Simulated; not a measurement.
# Fluoromethane (CH₃F): shape, modes and thermochemistry

Aim: relax fluoromethane (CH₃F) from a cheap starting geometry, check the end point by its vibrations and derive ideal-gas thermochemistry.

The runs use an electronic-structure code, Gaussian basis; RKS PBE0-D4/def2-TZVP.

The runs, in order: relaxation at PBE0-D4/def2-TZVP; harmonic vibrations at the same level.

1 further run of the same task is left out (set aside as unsound or not needed).

## 1. The system as given

SMILES `CF`, 5 atoms, charge 0, spin multiplicity 1.

Atoms are counted from 1 here; the program's logs count them from 0.

Bond lengths: C1–F2 1.364 Å, C1–H3 1.091 Å, C1–H4 1.091 Å, C1–H5 1.091 Å. Angles: F2–C1–H3 108.1°, F2–C1–H4 108.1°, F2–C1–H5 108.1°, H3–C1–H4 110.8°, H3–C1–H5 110.8°, H4–C1–H5 110.8°.

The start is a GFN2-xTB geometry.

## 2. Relaxation at PBE0-D4/def2-TZVP

The input, in.yaml:

```yaml
crystal:
  periodic: [false, false, false]
  atoms:
    - {symbol: C, position_ang: [-0.057970, 0.037610, 0.008920]}
    - {symbol: F, position_ang: [1.076500, -0.699020, -0.165910]}
    - {symbol: H, position_ang: [-0.912920, -0.635970, -0.059700]}
    - {symbol: H, position_ang: [-0.095470, 0.793040, -0.776690]}
    - {symbol: H, position_ang: [-0.010150, 0.504330, 0.993380]}
basis:
  gaussian: {orbitals: def2-TZVP}
hamiltonian: {xc: pbe0, dispersion: d4}
relax: {f_tol: 0.005, max_steps: 150}
```

Further steps of the session: Vibrations by finite differences.

**Question.** What will the summary of the whole plan be? Wanted: point group; shift from the start; total energy; dispersion term; dipole moment; lowest, highest wavenumber; zero-point energy.

The runs gave:

```
                  quantity            value
               point group              C3v
                     steps                5
shift from the start (rms)          0.013 Å
              total energy    -3800.1968 eV
           dispersion term          -23 meV
             dipole moment           1.79 D
lowest, highest wavenumber  1097, 3131 cm⁻¹
         zero-point energy     103.3 kJ/mol
       entropy at 298.15 K  222.6 J/(mol K)
```

**Reading.** The relaxed geometry lies 0.013 Å (rms) from the start; the bond that changed most is C1–F2, from 1.364 to 1.376 Å. All wavenumbers are real, so the end point is a minimum. The stiffest mode, 3131 cm⁻¹, is a C–H stretch. Harmonic hybrid wavenumbers usually lie a few per cent above measured fundamentals. The largest Mulliken charge, -0.24 e, sits on F2.

**Sources of the measured values.**

The species is fluoromethane, a symmetric top of C₃ᵥ symmetry, and most of the values are compiled ones from reference works. The compiled geometry has a C–F bond of 1.383 Å, a C–H bond of 1.100 Å and an H–C–H angle of 110.6° [6]; a rounded C–F length of 139 pm is also tabulated [10]. Hard X-ray diffraction on the fluid near and above its critical point gave a C–F distance of 1.416 ± 0.008 Å, independent of density [9]. This distance, called an equilibrium one in the source, comes from a Debye-equation fit with a separate displacement parameter [9]. It exceeds the compiled 1.383 Å by 0.033 Å, about four times its stated uncertainty, and is unusually long for this molecule, so it is a poor reference for the free-molecule geometry. The rotational constant B, perpendicular to the symmetry axis, is 25536.12 MHz [8]. An older microwave value of 0.851204 cm⁻¹ [7] is about 0.07% lower on conversion; the former is preferred because it matches the well-established ground-state constant.

The C–F stretch ν₃ of the isolated monomer lies at 1048.6 cm⁻¹ in the infrared [13]. An older compiled value puts the CH₃ deformation ν₂ at 1468 cm⁻¹ [14], but this figure is closer to the degenerate deformation ν₅, which lies slightly above ν₂, so the assignment is doubtful. The electric dipole moment is given as 6.19 × 10⁻³⁰ C m [1], 1.85 D [2] and 1.858 D [3], which agree to within 0.01 D. The mean static polarisability, from the dielectric constant, is 3.30 × 10⁻⁴⁰ C² m² J⁻¹ [1].

Photoelectron spectroscopy gives an adiabatic ionisation energy of 12.54 eV and a vertical one of 13.05 eV for the 2e orbital [4]; another compilation has 12.47 eV for the first ionisation energy [5]. The vertical value is the one to set beside a calculation at the fixed geometry of the neutral molecule. Core-level binding energies from X-ray photoelectron spectroscopy are 293.6 ± 0.2 eV for C 1s and 692.4 ± 0.2 eV for F 1s [11]. The proton affinity is 598.9 kJ/mol [12], and the C–F bond strength, for dissociation into CH₃ and F, is 460 kJ/mol [10]. Relative to a static calculation, anharmonicity lowers the C–F stretch by roughly 20–30 cm⁻¹, zero-point energy lowers the bond strength by roughly 25 kJ/mol, and the dielectric polarisability includes a positive vibrational part beyond the electronic one.

The compiled ¹H NMR shifts of the methyl protons are 4.26 ppm [18], 4.3 ppm [17] and 4.5 ppm [16], and the geminal ²J(H–H) coupling is −9.6 Hz [15]; these are suited only to coarse comparison.

Sources

[1] a printed reference work, on molecular polarisabilities and hyperpolarisabilities of small molecules
[2] a printed reference work, on gas-phase electric dipole moments of small molecules
[3] a printed reference work, on permittivity and dipole moments of gases
[4] a printed reference work, on ionization energies of small gas-phase molecules
[5] a printed reference work, on gas-phase proton affinities and ionisation energies
[6] a printed reference work, on calculated and experimental geometries of small molecules
[7] a printed reference work, on microwave rotational spectroscopy of symmetric top molecules
[8] a printed reference work, on rotational energy levels of symmetric rotor molecules
[9] "The structure of fluid trifluoromethane and methylfluoride" (2000, arXiv:cond-mat/0006157)
[10] a printed reference work, on naming, properties and preparation of alkyl halides
[11] a printed reference work, on core-level binding energies of small gas molecules
[12] a printed reference work, on gas-phase proton affinities of small molecules
[13] a printed reference work, on infrared predissociation spectroscopy of size-selected molecular clusters
[14] a printed reference work, on photoelectron spectra of fluoromethanes and halogenated ethane
[15] a printed reference work, on geminal proton coupling constants in NMR spectroscopy
[16] a printed reference work, on proton NMR chemical shifts of organic groups
[17] a printed reference work, on proton NMR shifts, units and azeotrope tables
[18] a printed reference work, on proton NMR chemical shifts and substituent effects

From a printed reference work, monograph, for the gas of CH3F: vibrational band 1048.6 cm⁻¹.

From a printed reference work, data compilation, for the gas of CH3F: dipole moment 1.858 D.

CRC Handbook of Chemistry and Physics reports, for the gas of CH3F at 298.15 K: entropy 222.9 J/mol/K.

Run times: 3 timed runs behind this (inputs of 5 atoms) took 0.55 to 7.5 s of wall time each, on 2 threads (processor not recorded). Among them: PBE0-D4/def2-TZVP relaxation, 4.2 s; PBE0-D4/def2-TZVP vibrational analysis, 7.5 s. The times give a sense of scale, and aren't a controlled comparison. The program was a development build.
